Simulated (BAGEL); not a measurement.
**CH3N (methanimine) at NEVPT2(12,11)/6-31G(d) (density fitting with cc-pvqz-jkfit, spherical functions)**

What is the energy change on altering one bond length of CH3N (methanimine) at NEVPT2(12,11)/6-31G* (density fitting with cc-pvqz-jkfit, spherical functions)? 

The calculation is run with BAGEL 1.2.2.

7 further runs of the same task are left out: 6 that didn't finish, 1 set aside as unsound or not needed. Runs told in other sessions of the task aren't counted.

**What is known from experiment.**

The vibrational fundamentals are the best established values. They were measured by infrared absorption at $3.2\ \mathrm{K}$ on molecules isolated in solid para-hydrogen [2]. The matrix was deposited from methylamine, $\mathrm{Cl_2}$ and para-hydrogen, then photolysed to release Cl atoms and irradiated in the infrared [2]. Nine lines were assigned to methanimine, whose spectrum in this host was already known [2]; they match the nine modes of the molecule.

The N–H stretch lies at $3260.2\ \mathrm{cm^{-1}}$ and the two C–H stretches at $3022.4$ and $2912.1\ \mathrm{cm^{-1}}$ [2]. The C=N stretch is at $1637.4\ \mathrm{cm^{-1}}$, the $\mathrm{CH_2}$ scissor at $1450.2\ \mathrm{cm^{-1}}$ and the H–N–C bend at $1343.3\ \mathrm{cm^{-1}}$ [2]. The three lowest fundamentals are at $1125.1$, $1060.3$ and $1056.9\ \mathrm{cm^{-1}}$ [2]. The last two are an in-plane and an out-of-plane mode, so they are better matched by symmetry than by order.

Para-hydrogen perturbs the molecule little, and the gas-phase band origins lie within about $3\ \mathrm{cm^{-1}}$ of these lines. Anharmonicity matters far more: harmonic wavenumbers lie above the fundamentals, by roughly $100$ to $200\ \mathrm{cm^{-1}}$ for the N–H and C–H stretches and by some tens or less for the other modes.

The geometry comes from reference works and is not a fine test of a calculation. The C=N bond length is $1.273\ \mathrm{Å}$ and the N–H length $1.023\ \mathrm{Å}$ [4]; the H–N–C angle is $110.5^\circ$ [3].

The compiled first ionisation energy is $9.9\ \mathrm{eV}$ [1]. This is close to the known adiabatic threshold; the vertical energy is higher by about half an electronvolt.

The separate C–H lengths are doubtful. An older structure gives $1.081\ \mathrm{Å}$ for the bond anti to N–H and $1.103\ \mathrm{Å}$ for the syn bond [4]. The syn bond is indeed the longer, but the difference of $0.022\ \mathrm{Å}$ is several times too large. Their mean, $1.092\ \mathrm{Å}$, is the safer figure for comparison.

Sources

[1] a printed reference work, on gas-phase proton affinities and ionisation energies
[2] "A chemical link between methylamine and methylene imine and implications for interstellar glycine formation" (2022, doi:10.1038/s42004-022-00677-5)
[3] a printed reference work, on equilibrium geometries of small hydride molecules
[4] a printed reference work, on calculated and experimental geometries of small molecules

This is context; the session makes no direct comparison.

### 1 Starting point

CH3N has 5 atoms, charge 0, and is taken as a singlet. As SMILES, `C=N`. The shape is that of a PBE0-D4/def2-TZVP optimisation.

Bond lengths: C1–N2 1.261 Å, C1–H3 1.096 Å, C1–H4 1.092 Å, N2–H5 1.021 Å. Angles: C1–N2–H5 111.0°, N2–C1–H3 124.9°, N2–C1–H4 118.8°, H3–C1–H4 116.3°.

### 2 A single-point energy at NEVPT2(12,11)/6-31G(d) (density fitting with cc-pvqz-jkfit, spherical functions)

Contents of job.json:

```json
{ "bagel": [

{
  "title": "molecule",
  "basis": "6-31gs.json",
  "df_basis": "cc-pvqz-jkfit",
  "angstrom": true,
  "geometry": [
    { "atom": "C", "xyz": [   -0.037200,   -0.386500,    0.038000 ] },
    { "atom": "N", "xyz": [    0.623200,    0.654300,   -0.225900 ] },
    { "atom": "H", "xyz": [   -1.090200,   -0.400600,    0.342700 ] },
    { "atom": "H", "xyz": [    0.457500,   -1.356900,   -0.036200 ] },
    { "atom": "H", "xyz": [    0.046700,    1.489800,   -0.118600 ] }
  ]
},
{
  "title": "hf"
},
{
  "title": "nevpt2",
  "nstate": 1,
  "nact": 11,
  "nclosed": 2,
  "maxiter": 200,
  "natocc": true,
  "ncore": 2
},
{
  "title": "print",
  "file": "orbitals.molden",
  "orbitals": true
}

]}
```

The basis set 6-31G* is read from a file made from the Basis Set Exchange's data (not shown).

Launch:

```console
$ BAGEL_NUM_THREADS=1 BAGEL job.json > job.out
```

What it wrote:

```text
* using 1 threads per process

  ===============================================================
  ===============================================================

  *** Geometry ***

  { "atom" : "C", "xyz" : [     -0.070298,     -0.730379,      0.071810 ] },
  { "atom" : "N", "xyz" : [      1.177677,      1.236448,     -0.426889 ] },
  { "atom" : "H", "xyz" : [     -2.060179,     -0.757024,      0.647609 ] },
  { "atom" : "H", "xyz" : [      0.864550,     -2.564169,     -0.068408 ] },
  { "atom" : "H", "xyz" : [      0.088250,      2.815314,     -0.224122 ] },

  Number of auxiliary basis functions:      365

  Since a DF basis is specified, we compute 2- and 3-index integrals:
    o Being stored without compression. Storage requirement is 0.003 GB

  Number of basis functions:       34
  Number of electrons      :       16

    * METHOD: MOLECULE                             0.16

  *** RHF ***

  === Nuclear Repulsion ===
    33.0519171854

      * DIIS with orbital gradients will be used.

  === RHF iteration (6-31gs.json) ===
      0        -93.90653892          0.03781694           0.01
      1        -93.98196113          0.02372472           0.01
      2        -94.02590412          0.00322356           0.01
      3        -94.02713169          0.00106569           0.01
      4        -94.02727276          0.00035796           0.01
      5        -94.02731305          0.00010053           0.01
      6        -94.02731540          0.00001542           0.01
      7        -94.02731544          0.00000279           0.01
      8        -94.02731544          0.00000089           0.01
      9        -94.02731544          0.00000033           0.01
     10        -94.02731544          0.00000011           0.01
     11        -94.02731544          0.00000003           0.01
     12        -94.02731544          0.00000001           0.01
     13        -94.02731544          0.00000000           0.01
    * SCF iteration converged.

    * Permanent dipole moment:
           (    0.828786,     0.190397,    -0.252458) a.u.

    * METHOD: HF                                   0.21

    * freezing 2 orbitals
  ---------------------------
      CASSCF calculation
  ---------------------------

    * nstate   :      1
    * nclosed  :      2
    * nact     :     11
    * nvirt    :     21
  === CASSCF iteration (6-31gs.json) ===

    * Using the second-order algorithm

      0  0       -94.08066968     7.58e-03      7.84

      1  0       -94.13964843     4.34e-03      8.17

      2  0       -94.16566421     1.69e-03      8.65

      3  0       -94.16973524     5.99e-04      8.64

      4  0       -94.16999720     2.09e-04      8.22

      5  0       -94.17002312     8.51e-05      8.21

      6  0       -94.17002789     4.12e-05      8.23

      7  0       -94.17002912     2.22e-05      8.18

      8  0       -94.17002948     1.26e-05      8.21

      9  0       -94.17002960     7.35e-06      8.19

     10  0       -94.17002964     4.36e-06      8.22

     11  0       -94.17002966     2.61e-06      8.21

     12  0       -94.17002966     1.58e-06      8.22

     13  0       -94.17002966     9.58e-07      8.23

     14  0       -94.17002966     5.84e-07      8.22

     15  0       -94.17002966     3.58e-07      8.20

     16  0       -94.17002966     2.20e-07      8.25

     17  0       -94.17002966     1.36e-07      8.29

     18  0       -94.17002966     8.37e-08      8.23

     19  0       -94.17002966     5.18e-08      8.24

     20  0       -94.17002966     3.21e-08      8.26

     21  0       -94.17002966     1.99e-08      8.25

     22  0       -94.17002966     1.23e-08      8.27

     23  0       -94.17002966     7.66e-09      8.29

    * Second-order optimization converged. *

     guess   0:   closed 111111.....          open ...........

  === FCI iteration ===

      0  0       -94.02472428     1.20e-03      0.42
      1  0       -94.15007030     4.96e-04      0.42
      2  0       -94.16792456     1.78e-04      0.42
      3  0       -94.16977791     6.51e-05      0.42
      4  0       -94.16999718     2.33e-05      0.42
      5  0       -94.17002586     7.96e-06      0.43
      6  0       -94.17002918     2.81e-06      0.43
      7  0       -94.17002959     1.06e-06      0.43
      8  0       -94.17002965     3.84e-07      0.43
      9  0       -94.17002966     1.54e-07      0.43
     10  0       -94.17002966     5.98e-08      0.43
     11  0       -94.17002966     2.21e-08      0.43
     12  0       -94.17002966     8.57e-09      0.43
     13  0       -94.17002966     3.48e-09      0.43
     14  0       -94.17002966     1.39e-09      0.43
     15  0       -94.17002966     5.45e-10      0.44
     16  0       -94.17002966     2.11e-10      0.43
     17  0 *     -94.17002966     7.77e-11      0.40

     * ci vector, state   0, <S^2> = 0.0000
       222222.....    -0.9601966456
       22222.2....     0.1571994833
       22.222...2.     0.0648343097
       2222.2..2..     0.0554366788

  === DF-NEVPT2 calculation ===

    * Third and fourth order RDM ( 1, 1) evaluation
      will be done with 3 passes
    * 3-index integral transformation done
    * assembly done

      NEVPT2 correlation energy:   -0.1423135416      0.18

          (+0)      0.0000000000
          (+0)'     0.0000000000
          (+1)      0.0000000000
          (+1)'     0.0000000000
          (+2)      0.0000000000
          (-1)      0.0000000000
          (-1)'    -0.0755823562
          (-2)     -0.0667311854

      NEVPT2 total energy:        -94.3123432044

    * METHOD: NEVPT2                            1091.50

    * METHOD: PRINT                                0.01

  ===============================================================
```

It took 18 min on 1 thread of Intel Xeon Platinum 8259CL at 2.50GHz (Skylake/Cascade Lake), shared host; peak memory 9.5 GiB.

### 3 The distorted shape

Contents of nevpt2.json:

```json
{ "bagel": [

{
  "title": "molecule",
  "basis": "6-31gs.json",
  "df_basis": "cc-pvqz-jkfit",
  "angstrom": "true",
  "geometry": [
    { "atom": "C", "xyz": [      -0.235299,      -0.698706,       0.117161 ] },
    { "atom": "N", "xyz": [       0.623200,       0.654300,      -0.225900 ] },
    { "atom": "H", "xyz": [      -1.288299,      -0.712806,       0.421861 ] },
    { "atom": "H", "xyz": [       0.259401,      -1.669106,       0.042961 ] },
    { "atom": "H", "xyz": [       0.046700,       1.489800,      -0.118600 ] }
  ]
},

{ "title": "hf" },

{ "title": "nevpt2", "nstate": 1, "nact": 11, "nclosed": 2, "maxiter": 200, "natocc": "true", "ncore": 2 },

{ "title": "print", "file": "orbitals.molden", "orbitals": "true" }

]}
```

The basis set 6-31G* is read from a file made from the Basis Set Exchange's data (not shown).

Launch:

```console
$ BAGEL_NUM_THREADS=1 BAGEL nevpt2.json > nevpt2.out
```

What it wrote:

```text
* using 1 threads per process

  ===============================================================
  ===============================================================

  *** Geometry ***

  { "atom" : "C", "xyz" : [     -0.444651,     -1.320363,      0.221402 ] },
  { "atom" : "N", "xyz" : [      1.177677,      1.236448,     -0.426889 ] },
  { "atom" : "H", "xyz" : [     -2.434532,     -1.347008,      0.797202 ] },
  { "atom" : "H", "xyz" : [      0.490197,     -3.154153,      0.081185 ] },
  { "atom" : "H", "xyz" : [      0.088250,      2.815314,     -0.224122 ] },

  Number of auxiliary basis functions:      365

  Since a DF basis is specified, we compute 2- and 3-index integrals:
    o Being stored without compression. Storage requirement is 0.003 GB

  Number of basis functions:       34
  Number of electrons      :       16

    * METHOD: MOLECULE                             0.16

  *** RHF ***

  === Nuclear Repulsion ===
    28.1642360056

      * DIIS with orbital gradients will be used.

  === RHF iteration (6-31gs.json) ===
      0        -93.71097365          0.04610112           0.01
      1        -93.68341784          0.05053416           0.01
      2        -93.90160260          0.00420022           0.01
      3        -93.90379571          0.00122001           0.01
      4        -93.90407392          0.00045885           0.01
      5        -93.90416412          0.00031143           0.01
      6        -93.90421484          0.00014996           0.01
      7        -93.90422764          0.00003376           0.01
      8        -93.90422810          0.00000732           0.01
      9        -93.90422811          0.00000194           0.01
     10        -93.90422811          0.00000063           0.01
     11        -93.90422811          0.00000033           0.01
     12        -93.90422811          0.00000015           0.01
     13        -93.90422811          0.00000003           0.01
     14        -93.90422811          0.00000001           0.01
     15        -93.90422811          0.00000001           0.01
    * SCF iteration converged.

    * Permanent dipole moment:
           (    0.975864,     0.445297,    -0.312863) a.u.

    * METHOD: HF                                   0.24

    * freezing 2 orbitals
  ---------------------------
      CASSCF calculation
  ---------------------------

    * nstate   :      1
    * nclosed  :      2
    * nact     :     11
    * nvirt    :     21
  === CASSCF iteration (6-31gs.json) ===

    * Using the second-order algorithm

      0  0       -94.01314452     1.23e-02     11.40

      1  0       -94.07355898     4.76e-03     10.05

      2  0       -94.09257339     1.01e-03      9.58

      3  0       -94.09375278     3.98e-04      9.61

      4  0       -94.09380782     1.54e-04      9.58

      5  0       -94.09381612     6.43e-05      9.57

      6  0       -94.09381783     2.90e-05      9.59

      7  0       -94.09381821     1.36e-05      9.56

      8  0       -94.09381829     6.48e-06      9.53

      9  0       -94.09381831     3.09e-06      9.56

     10  0       -94.09381832     1.48e-06      9.58

     11  0       -94.09381832     7.04e-07      9.60

     12  0       -94.09381832     3.36e-07      9.82

     13  0       -94.09381832     1.60e-07      9.75

     14  0       -94.09381832     7.64e-08      9.58

     15  0       -94.09381832     3.64e-08      9.55

     16  0       -94.09381832     1.74e-08      9.54

     17  0       -94.09381832     8.28e-09      9.60

    * Second-order optimization converged. *

     guess   0:   closed 111111.....          open ...........

  === FCI iteration ===

      0  0       -93.89795537     1.22e-03      0.42
      1  0       -94.05105914     6.21e-04      0.42
      2  0       -94.08754917     2.59e-04      0.42
      3  0       -94.09232597     1.24e-04      0.42
      4  0       -94.09357090     5.31e-05      0.42
      5  0       -94.09377764     2.17e-05      0.42
      6  0       -94.09381159     9.17e-06      0.42
      7  0       -94.09381705     4.15e-06      0.42
      8  0       -94.09381811     1.69e-06      0.43
      9  0       -94.09381828     7.34e-07      0.42
     10  0       -94.09381831     3.31e-07      0.43
     11  0       -94.09381832     1.38e-07      0.43
     12  0       -94.09381832     5.36e-08      0.43
     13  0       -94.09381832     2.09e-08      0.43
     14  0       -94.09381832     8.16e-09      0.43
     15  0       -94.09381832     3.29e-09      0.43
     16  0       -94.09381832     1.55e-09      0.43
     17  0       -94.09381832     7.18e-10      0.43
     18  0       -94.09381832     3.21e-10      0.43
     19  0       -94.09381832     1.44e-10      0.43
    ** throwing out 1 trial vectors **
     20  0 *     -94.09381832     5.83e-11      0.40

     * ci vector, state   0, <S^2> = 0.0000
       222222.....    -0.9204251601
       22222.2....     0.2717356989
       2222.2.2...     0.1000727031
       2222abab...    -0.0837765284
       2222baba...    -0.0837765284
       222.22..2..     0.0687075803
       2222..22...    -0.0540393499

  === DF-NEVPT2 calculation ===

    * Third and fourth order RDM ( 1, 1) evaluation
      will be done with 3 passes
    * 3-index integral transformation done
    * assembly done

      NEVPT2 correlation energy:   -0.1408901471      0.17

          (+0)      0.0000000000
          (+0)'     0.0000000000
          (+1)      0.0000000000
          (+1)'     0.0000000000
          (+2)      0.0000000000
          (-1)      0.0000000000
          (-1)'    -0.0782465196
          (-2)     -0.0626436275

      NEVPT2 total energy:        -94.2347084637

    * METHOD: NEVPT2                            1069.64

    * METHOD: PRINT                                0.00

  ===============================================================
```

It took 18 min on 1 thread of Intel Xeon Platinum 8259CL at 2.50GHz (Skylake/Cascade Lake), shared host; peak memory 9.5 GiB.

### 4 Summary of results

Level: NEVPT2(12,11)/6-31G* (density fitting with cc-pvqz-jkfit, spherical functions), 2 core orbitals frozen.

| quantity | value |
| --- | --- |
| first shape: total energy | -94.31234 Eh |
| distorted shape: total energy | -94.23471 Eh |
| energy change with the C1–N2 bond stretched from 1.261 to 1.639 Å | 2.113 eV |

In words: With the C1–N2 bond stretched from 1.261 to 1.639 Å the energy rises by 2.11 eV (49 kcal/mol). The first shape isn't relaxed at this level, so the change isn't measured from a minimum.
